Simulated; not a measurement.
# InP (F-43m): zero-pressure volume and bulk modulus with LDA

Aim: take the cell of InP (F-43m) to zero pressure with LDA, then fit an equation of state.

The COD entry's cell or inner coordinates are ideal or old and differ from later refinements, so a difference from it is no clean test against experiment.

Method: DFT LDA, scalar-relativistic, plane waves, PAW.

**Measured values to compare with.**

From a printed reference work, data compilation, for a bulk crystal of InP: lattice constant a 5.86875 Å at 291.15 K; bulk modulus 71 GPa.

The runs below are set against these values where they give the same quantity.

**1. The starting structure**

The structure is cubic, space group F-43m (No. 216). Conventional cell: a = 5.861 Å, b = 5.861 Å, c = 5.861 Å, α = 90.00°, β = 90.00°, γ = 90.00°. In (site symmetry -43m) has 4 P at 2.54 Å in its first shell of neighbours. Around P (site symmetry -43m) lie 4 In at 2.54 Å.

Coordinates:

```cif
data_structure
_symmetry_space_group_name_H-M 'F-43m'
_symmetry_Int_Tables_number 216
_cell_length_a 5.8610
_cell_length_b 5.8610
_cell_length_c 5.8610
_cell_angle_alpha 90.000
_cell_angle_beta 90.000
_cell_angle_gamma 90.000
_cell_volume 201.33
loop_
_atom_site_label
_atom_site_type_symbol
_atom_site_symmetry_multiplicity
_atom_site_Wyckoff_symbol
_atom_site_fract_x
_atom_site_fract_y
_atom_site_fract_z
_atom_site_occupancy
In1 In 4 a 0.00000 0.00000 0.00000 1
P1 P 4 c 0.25000 0.25000 0.25000 1
```

At PBE, an earlier run found 3.34 GPa for this cell of 25.167 Å³/atom (8×8×8 mesh), gap on the mesh 0.72 eV. The cell is compressed at this level.

**2. At the given cell**

Contents of input.yaml:

```yaml
crystal:
  lattice:
    - [0.0, 2.9305005221, 2.9305005221]
    - [2.9305005221, 0.0, 2.9305005221]
    - [2.9305005221, 2.9305005221, 0.0]
  atoms:
    - { symbol: In, position: [0.0, 0.0, 0.0] }
    - { symbol: P, position: [0.75, 0.75, 0.75] }
basis:
  ecutwfc: 420
  ecutrho_ratio: 4
kpoints:
  mp_grid: { grid: [8, 8, 8] }
hamiltonian:
  xc: lda
scf:
  occupations: { method: gaussian, width: 0.05 }
output:
  forces: true
  stress: true
  eigenvalues: true
```

Run with:

```
> dft run input.yaml --threads 4 --pin off --max-ram 8192MiB --backend cpu --events-out ev --progress --plain --runs-dir out
```

Log (excerpt; [...] marks lines left out):

```text
Warning: RAYON_NUM_THREADS=4 ignored (pool sized by the plan → 4); use --threads N
[...]
Pseudopotentials: kind: paw
Pseudopotential: In, paw, valence charge 13, recommended cutoff 420 eV (normal), In.paw
Pseudopotential: P, paw, valence charge 5, recommended cutoff 420 eV (normal), P.paw
Functional definition: SPW92
[...]
Crystal: 2 atoms, lattice volume = 50.333 Å³
Basis set: ecut = 420 eV, 941 PW (Γ)
Bands: 13, of which v1, the nominal top of the filled ones, is band 9 counted from 1 (8 counted from 0)
Symmetry: 24 space group operations
Space group: F-43m (ITA 216), of the structure as read, at distance tolerance 3.7e-5 Å
k-points: 29 of 512 (time reversal used)
[...]
SCF iter   1: F=—  HF=-6183.559901 eV  |F-HF|=—  |Δ(HF+E_count)|=         —  Δρ=8.21e-3  dr2=3.59e-2  ethr=1.77e-3  ⟨swp⟩=6.1  Hψ=2521  notcnv=0
[...]
SCF iter   6: F=-6183.547205 eV  HF=-6183.547205 eV  |F-HF|=1.08e-9  |Δ(HF+E_count)|=   2.00e-9  Δρ=2.48e-6  dr2=2.31e-9  ethr=5.56e-10  ⟨swp⟩=7.0  Hψ=1960  notcnv=0
[...]
SCF converged after 6 iterations
Free energy (F): -6183.547205 eV
[...]
E sigma→0 (E₀):  -6183.547205 eV
Fermi energy:    6.986361 eV
[...]
--- Forces (eV/Å), atoms counted from 1 ---
  atom   1  In    -0.00000000     0.00000000     0.00000000
  atom   2  P      0.00000000     0.00000000     0.00000000
[...]
--- Stress (GPa, compression-positive) ---
       -1.207075       0.000000      -0.000000
        0.000000      -1.207075       0.000000
       -0.000000       0.000000      -1.207075
  P = ⅓ Tr σ = -1.2071 GPa (-12.071 kbar)
--- Band table (eV; the first three rows and the last of 29) ---
  k-point 0: bands = ["-7.4332", "-7.4332", "-7.4332", "-7.2779", "-7.2779", "-4.8153", "6.7428", "6.7428", "6.7428", "7.2243", "10.7003", "10.7003", "10.7003"]
[...]
```

Run time: 0.72 s. Hardware: 4 threads of Arm Neoverse V1, shared host; peak memory 0.32 GiB.

Read off: volume 25.167 Å³/atom, pressure -1.21 GPa, gap on the mesh 0.48 eV.

**3. Stepping to 24.964 Å³/atom**

Changes to input.yaml since step 2:

```diff
@@ -2,5 +2,5 @@
   lattice:
-    - [0.0, 2.9305005221, 2.9305005221]
-    - [2.9305005221, 0.0, 2.9305005221]
-    - [2.9305005221, 2.9305005221, 0.0]
+    - [0.0, 2.9226186007, 2.9226186007]
+    - [2.9226186007, 0.0, 2.9226186007]
+    - [2.9226186007, 2.9226186007, 0.0]
   atoms:
```

Run with:

```
> dft run input.yaml --threads 4 --pin off --max-ram 8192MiB --backend cpu --events-out ev --progress --plain --runs-dir out
```

Log (excerpt; [...] marks lines left out):

```text
Warning: RAYON_NUM_THREADS=4 ignored (pool sized by the plan → 4); use --threads N
[...]
[... 4 set-up lines as earlier in the session ...]
[...]
Crystal: 2 atoms, lattice volume = 49.928 Å³
Basis set: ecut = 420 eV, 941 PW (Γ)
Bands: 13, of which v1, the nominal top of the filled ones, is band 9 counted from 1 (8 counted from 0)
[... 2 set-up lines as earlier in the session ...]
k-points: 29 of 512 (time reversal used)
[...]
SCF iter   1: F=—  HF=-6183.562256 eV  |F-HF|=—  |Δ(HF+E_count)|=         —  Δρ=8.14e-3  dr2=3.51e-2  ethr=1.77e-3  ⟨swp⟩=6.1  Hψ=2537  notcnv=0
[...]
SCF iter   6: F=-6183.549579 eV  HF=-6183.549579 eV  |F-HF|=4.36e-9  |Δ(HF+E_count)|=   5.14e-9  Δρ=4.04e-6  dr2=6.19e-9  ethr=5.56e-10  ⟨swp⟩=7.1  Hψ=2004  notcnv=0
[...]
SCF converged after 6 iterations
Free energy (F): -6183.549579 eV
[...]
E sigma→0 (E₀):  -6183.549579 eV
Fermi energy:    7.111366 eV
[...]
--- Forces (eV/Å), atoms counted from 1 ---
  atom   1  In    -0.00000000     0.00000000     0.00000000
  atom   2  P      0.00000000     0.00000000    -0.00000000
[...]
--- Stress (GPa, compression-positive) ---
       -0.666474       0.000000       0.000000
        0.000000      -0.666474       0.000000
       -0.000000       0.000000      -0.666474
  P = ⅓ Tr σ = -0.6665 GPa (-6.665 kbar)
--- Band table (eV; the first three rows and the last of 29) ---
  k-point 0: bands = ["-7.3476", "-7.3476", "-7.3476", "-7.1882", "-7.1882", "-4.7679", "6.8461", "6.8461", "6.8461", "7.3715", "10.8032", "10.8032", "10.8032"]
[...]
```

It took 0.73 s on 4 threads of Arm Neoverse V1, shared host; peak memory 0.31 GiB.

Result: volume 24.964 Å³/atom, pressure -0.67 GPa, mesh gap 0.53 eV.

**4. Stepping to 24.726 Å³/atom**

Changes to input.yaml since step 3:

```diff
@@ -2,5 +2,5 @@
   lattice:
-    - [0.0, 2.9226186007, 2.9226186007]
-    - [2.9226186007, 0.0, 2.9226186007]
-    - [2.9226186007, 2.9226186007, 0.0]
+    - [0.0, 2.913307484, 2.913307484]
+    - [2.913307484, 0.0, 2.913307484]
+    - [2.913307484, 2.913307484, 0.0]
   atoms:
```

Run with:

```
> dft run input.yaml --threads 4 --pin off --max-ram 8192MiB --backend cpu --events-out ev --progress --plain --runs-dir out
```

Log (excerpt; [...] marks lines left out):

```text
Warning: RAYON_NUM_THREADS=4 ignored (pool sized by the plan → 4); use --threads N
[...]
[... 4 set-up lines as earlier in the session ...]
[...]
Crystal: 2 atoms, lattice volume = 49.453 Å³
Basis set: ecut = 420 eV, 941 PW (Γ)
Bands: 13, of which v1, the nominal top of the filled ones, is band 9 counted from 1 (8 counted from 0)
[... 2 set-up lines as earlier in the session ...]
k-points: 29 of 512 (time reversal used)
[...]
SCF iter   1: F=—  HF=-6183.563390 eV  |F-HF|=—  |Δ(HF+E_count)|=         —  Δρ=8.08e-3  dr2=3.43e-2  ethr=1.77e-3  ⟨swp⟩=6.1  Hψ=2533  notcnv=0
[...]
SCF iter   6: F=-6183.550573 eV  HF=-6183.550573 eV  |F-HF|=8.23e-9  |Δ(HF+E_count)|=   2.08e-8  Δρ=5.36e-6  dr2=1.12e-8  ethr=5.56e-10  ⟨swp⟩=6.9  Hψ=1984  notcnv=0
[...]
SCF converged after 6 iterations
Free energy (F): -6183.550573 eV
[...]
E sigma→0 (E₀):  -6183.550573 eV
Fermi energy:    7.260752 eV
[...]
--- Forces (eV/Å), atoms counted from 1 ---
  atom   1  In    -0.00000000    -0.00000000    -0.00000000
  atom   2  P      0.00000000    -0.00000000     0.00000000
[...]
--- Stress (GPa, compression-positive) ---
        0.001276       0.000000      -0.000000
        0.000000       0.001276       0.000000
       -0.000000       0.000000       0.001276
  P = ⅓ Tr σ = 0.0013 GPa (0.013 kbar)
--- Band table (eV; the first three rows and the last of 29) ---
  k-point 0: bands = ["-7.2457", "-7.2457", "-7.2457", "-7.0813", "-7.0813", "-4.7114", "6.9697", "6.9697", "6.9697", "7.5471", "10.9261", "10.9261", "10.9261"]
[...]
```

Run time: 0.72 s. Hardware: 4 threads of Arm Neoverse V1, shared host; peak memory 0.32 GiB.

Result: volume 24.726 Å³/atom, pressure 0.00 GPa, gap on the mesh 0.58 eV.

**5. Volume × 0.98 of the new zero**

Changes to input.yaml since step 4:

```diff
@@ -2,5 +2,5 @@
   lattice:
-    - [0.0, 2.913307484, 2.913307484]
-    - [2.913307484, 0.0, 2.913307484]
-    - [2.913307484, 2.913307484, 0.0]
+    - [0.0, 2.8937544956, 2.8937544956]
+    - [2.8937544956, 0.0, 2.8937544956]
+    - [2.8937544956, 2.8937544956, 0.0]
   atoms:
```

Run with:

```
> dft run input.yaml --threads 4 --pin off --max-ram 8192MiB --backend cpu --events-out ev --progress --plain --runs-dir out
```

Log (excerpt; [...] marks lines left out):

```text
Warning: RAYON_NUM_THREADS=4 ignored (pool sized by the plan → 4); use --threads N
[...]
[... 4 set-up lines as earlier in the session ...]
[...]
Crystal: 2 atoms, lattice volume = 48.464 Å³
Basis set: ecut = 420 eV, 941 PW (Γ)
Bands: 13, of which v1, the nominal top of the filled ones, is band 9 counted from 1 (8 counted from 0)
[... 1 set-up line as earlier in the session ...]
Space group: F-43m (ITA 216), of the structure as read, at distance tolerance 3.6e-5 Å
k-points: 29 of 512 (time reversal used)
[...]
SCF iter   1: F=—  HF=-6183.557700 eV  |F-HF|=—  |Δ(HF+E_count)|=         —  Δρ=8.29e-3  dr2=3.33e-2  ethr=1.77e-3  ⟨swp⟩=6.2  Hψ=2550  notcnv=0
[...]
SCF iter   6: F=-6183.545998 eV  HF=-6183.545998 eV  |F-HF|=6.05e-10  |Δ(HF+E_count)|=   4.45e-9  Δρ=1.81e-6  dr2=1.10e-9  ethr=5.56e-10  ⟨swp⟩=7.1  Hψ=1827  notcnv=0
[...]
SCF converged after 6 iterations
Free energy (F): -6183.545998 eV
[...]
E sigma→0 (E₀):  -6183.545998 eV
Fermi energy:    7.580619 eV
[...]
--- Forces (eV/Å), atoms counted from 1 ---
  atom   1  In    -0.00000000    -0.00000000     0.00000000
  atom   2  P      0.00000000    -0.00000000    -0.00000000
[...]
--- Stress (GPa, compression-positive) ---
        1.511132      -0.000000      -0.000000
        0.000000       1.511132       0.000000
       -0.000000       0.000000       1.511132
  P = ⅓ Tr σ = 1.5111 GPa (15.111 kbar)
--- Band table (eV; the first three rows and the last of 29) ---
  k-point 0: bands = ["-7.0287", "-7.0287", "-7.0287", "-6.8534", "-6.8534", "-4.5906", "7.2353", "7.2353", "7.2353", "7.9220", "11.1886", "11.1886", "11.1886"]
[...]
```

Run time: 0.72 s. Hardware: 4 threads of Arm Neoverse V1, shared host; peak memory 0.32 GiB.

In short: volume 24.232 Å³/atom, pressure 1.51 GPa, gap on the mesh 0.69 eV.

**6. Volume × 1.02 of the new zero**

Changes to input.yaml since step 5:

```diff
@@ -2,5 +2,5 @@
   lattice:
-    - [0.0, 2.8937544956, 2.8937544956]
-    - [2.8937544956, 0.0, 2.8937544956]
-    - [2.8937544956, 2.8937544956, 0.0]
+    - [0.0, 2.9326014733, 2.9326014733]
+    - [2.9326014733, 0.0, 2.9326014733]
+    - [2.9326014733, 2.9326014733, 0.0]
   atoms:
```

Run with:

```
> dft run input.yaml --threads 4 --pin off --max-ram 8192MiB --backend cpu --events-out ev --progress --plain --runs-dir out
```

Log (excerpt; [...] marks lines left out):

```text
Warning: RAYON_NUM_THREADS=4 ignored (pool sized by the plan → 4); use --threads N
[...]
[... 4 set-up lines as earlier in the session ...]
[...]
Crystal: 2 atoms, lattice volume = 50.442 Å³
Basis set: ecut = 420 eV, 965 PW (Γ)
Bands: 13, of which v1, the nominal top of the filled ones, is band 9 counted from 1 (8 counted from 0)
[... 2 set-up lines as earlier in the session ...]
k-points: 29 of 512 (time reversal used)
[...]
SCF iter   1: F=—  HF=-6183.558966 eV  |F-HF|=—  |Δ(HF+E_count)|=         —  Δρ=8.25e-3  dr2=3.61e-2  ethr=1.77e-3  ⟨swp⟩=6.0  Hψ=2522  notcnv=0
[...]
SCF iter   6: F=-6183.546337 eV  HF=-6183.546337 eV  |F-HF|=9.06e-10  |Δ(HF+E_count)|=   4.27e-9  Δρ=2.42e-6  dr2=2.20e-9  ethr=5.56e-10  ⟨swp⟩=6.9  Hψ=1890  notcnv=0
[...]
SCF converged after 6 iterations
Free energy (F): -6183.546337 eV
[...]
E sigma→0 (E₀):  -6183.546337 eV
Fermi energy:    6.953161 eV
[...]
--- Forces (eV/Å), atoms counted from 1 ---
  atom   1  In    -0.00000000     0.00000000     0.00000000
  atom   2  P      0.00000000     0.00000000     0.00000000
[...]
--- Stress (GPa, compression-positive) ---
       -1.347478       0.000000       0.000000
        0.000000      -1.347478       0.000000
       -0.000000       0.000000      -1.347478
  P = ⅓ Tr σ = -1.3475 GPa (-13.475 kbar)
--- Band table (eV; the first three rows and the last of 29) ---
  k-point 0: bands = ["-7.4559", "-7.4559", "-7.4559", "-7.3016", "-7.3016", "-4.8279", "6.7154", "6.7154", "6.7154", "7.1852", "10.6730", "10.6730", "10.6730"]
[...]
```

Run time: 0.72 s. Hardware: 4 threads of Arm Neoverse V1, shared host; peak memory 0.31 GiB.

This gives: volume 25.221 Å³/atom, pressure -1.35 GPa, mesh gap 0.47 eV.

**7. Volume × 0.96 of the new zero**

Changes to input.yaml since step 6:

```diff
@@ -2,5 +2,5 @@
   lattice:
-    - [0.0, 2.9326014733, 2.9326014733]
-    - [2.9326014733, 0.0, 2.9326014733]
-    - [2.9326014733, 2.9326014733, 0.0]
+    - [0.0, 2.8739336373, 2.8739336373]
+    - [2.8739336373, 0.0, 2.8739336373]
+    - [2.8739336373, 2.8739336373, 0.0]
   atoms:
```

Run with:

```
> dft run input.yaml --threads 4 --pin off --max-ram 8192MiB --backend cpu --events-out ev --progress --plain --runs-dir out
```

Log (excerpt; [...] marks lines left out):

```text
Warning: RAYON_NUM_THREADS=4 ignored (pool sized by the plan → 4); use --threads N
[...]
[... 4 set-up lines as earlier in the session ...]
[...]
Crystal: 2 atoms, lattice volume = 47.474 Å³
Basis set: ecut = 420 eV, 941 PW (Γ)
Bands: 13, of which v1, the nominal top of the filled ones, is band 9 counted from 1 (8 counted from 0)
[... 2 set-up lines as earlier in the session ...]
k-points: 29 of 512 (time reversal used)
[...]
SCF iter   1: F=—  HF=-6183.542864 eV  |F-HF|=—  |Δ(HF+E_count)|=         —  Δρ=8.29e-3  dr2=3.17e-2  ethr=1.77e-3  ⟨swp⟩=6.1  Hψ=2521  notcnv=0
[...]
SCF iter   6: F=-6183.531553 eV  HF=-6183.531553 eV  |F-HF|=4.57e-10  |Δ(HF+E_count)|=   9.00e-9  Δρ=1.71e-6  dr2=9.33e-10  ethr=5.56e-10  ⟨swp⟩=7.0  Hψ=1833  notcnv=0
[...]
SCF converged after 6 iterations
Free energy (F): -6183.531553 eV
[...]
E sigma→0 (E₀):  -6183.531553 eV
Fermi energy:    7.913352 eV
[...]
--- Forces (eV/Å), atoms counted from 1 ---
  atom   1  In    -0.00000000     0.00000000     0.00000000
  atom   2  P      0.00000000    -0.00000000     0.00000000
[...]
--- Stress (GPa, compression-positive) ---
        3.199924       0.000000      -0.000000
        0.000000       3.199924       0.000000
       -0.000000       0.000000       3.199924
  P = ⅓ Tr σ = 3.1999 GPa (31.999 kbar)
--- Band table (eV; the first three rows and the last of 29) ---
  k-point 0: bands = ["-6.8048", "-6.8048", "-6.8048", "-6.6178", "-6.6178", "-4.4651", "7.5128", "7.5128", "7.5128", "8.3104", "11.4613", "11.4613", "11.4613"]
[...]
```

It took 0.72 s on 4 threads of Arm Neoverse V1, shared host; peak memory 0.31 GiB.

In short: volume 23.737 Å³/atom, pressure 3.20 GPa, mesh gap 0.80 eV.

**8. Volume × 1.04 of the new zero**

Changes to input.yaml since step 7:

```diff
@@ -2,5 +2,5 @@
   lattice:
-    - [0.0, 2.8739336373, 2.8739336373]
-    - [2.8739336373, 0.0, 2.8739336373]
-    - [2.8739336373, 2.8739336373, 0.0]
+    - [0.0, 2.9516448736, 2.9516448736]
+    - [2.9516448736, 0.0, 2.9516448736]
+    - [2.9516448736, 2.9516448736, 0.0]
   atoms:
```

Run with:

```
> dft run input.yaml --threads 4 --pin off --max-ram 8192MiB --backend cpu --events-out ev --progress --plain --runs-dir out
```

Log (excerpt; [...] marks lines left out):

```text
Warning: RAYON_NUM_THREADS=4 ignored (pool sized by the plan → 4); use --threads N
[...]
[... 4 set-up lines as earlier in the session ...]
[...]
Crystal: 2 atoms, lattice volume = 51.431 Å³
Basis set: ecut = 420 eV, 965 PW (Γ)
Bands: 13, of which v1, the nominal top of the filled ones, is band 9 counted from 1 (8 counted from 0)
[... 2 set-up lines as earlier in the session ...]
k-points: 29 of 512 (time reversal used)
[...]
SCF iter   1: F=—  HF=-6183.547515 eV  |F-HF|=—  |Δ(HF+E_count)|=         —  Δρ=8.10e-3  dr2=3.71e-2  ethr=1.77e-3  ⟨swp⟩=6.3  Hψ=2519  notcnv=0
[...]
SCF iter   6: F=-6183.534235 eV  HF=-6183.534235 eV  |F-HF|=9.77e-9  |Δ(HF+E_count)|=   2.13e-8  Δρ=5.22e-6  dr2=1.38e-8  ethr=5.56e-10  ⟨swp⟩=7.1  Hψ=2044  notcnv=0
[...]
SCF converged after 6 iterations
Free energy (F): -6183.534235 eV
[...]
E sigma→0 (E₀):  -6183.534235 eV
Fermi energy:    6.657366 eV
[...]
--- Forces (eV/Å), atoms counted from 1 ---
  atom   1  In    -0.00000000     0.00000000     0.00000000
  atom   2  P      0.00000000    -0.00000000    -0.00000000
[...]
--- Stress (GPa, compression-positive) ---
       -2.552273      -0.000000      -0.000000
       -0.000000      -2.552273       0.000000
       -0.000000       0.000000      -2.552273
  P = ⅓ Tr σ = -2.5523 GPa (-25.523 kbar)
--- Band table (eV; the first three rows and the last of 29) ---
  k-point 0: bands = ["-7.6597", "-7.6597", "-7.6597", "-7.5150", "-7.5150", "-4.9403", "6.4716", "6.4716", "6.4716", "6.8359", "10.4289", "10.4289", "10.4289"]
[...]
```

Run time: 0.71 s. Hardware: 4 threads of Arm Neoverse V1, shared host; peak memory 0.32 GiB.

Result: volume 25.715 Å³/atom, pressure -2.55 GPa, mesh gap 0.36 eV.

**9. Energy and pressure against volume**

Energies have the smearing extrapolated to zero and count from the lowest point.

```csv
volume (Å³/atom),energy (meV/atom),pressure (GPa)
23.737,9.51,3.20
24.232,2.29,1.51
24.726,0.00,0.00
25.221,2.12,-1.35
25.715,8.17,-2.55
```

volume (Å³/atom), energy (meV/atom) and a bar:
```
    23.74        9.5 ##############################
    24.23        2.3 #######
    24.73        0.0 
    25.22        2.1 #######
    25.72        8.2 ##########################
```

**10. Summary of results**

```
       quantity           value
             V0  24.726 Å³/atom
             B0          71 GPa
gap on the mesh         0.58 eV
    time in all             5 s
```

LDA puts the minimum at 24.73 Å³/atom, -1.7 % from the cell given, which stood at 3.3 GPa under PBE, with a bulk modulus of 71 GPa. A measured lattice constant a of InP is 5.86875 Å (291.15 K; a printed reference work, data compilation); the calculated 5.827 Å misses it by -0.7 %. The calculation is for 0 K without zero-point motion. Against the measured bulk modulus of InP, 71 GPa (a printed reference work, data compilation), the calculated 71 GPa is off by +0.4 %. The PAW datasets were made for PBE.

Spin-orbit coupling is left out, though the cell holds In; it can move the gap.
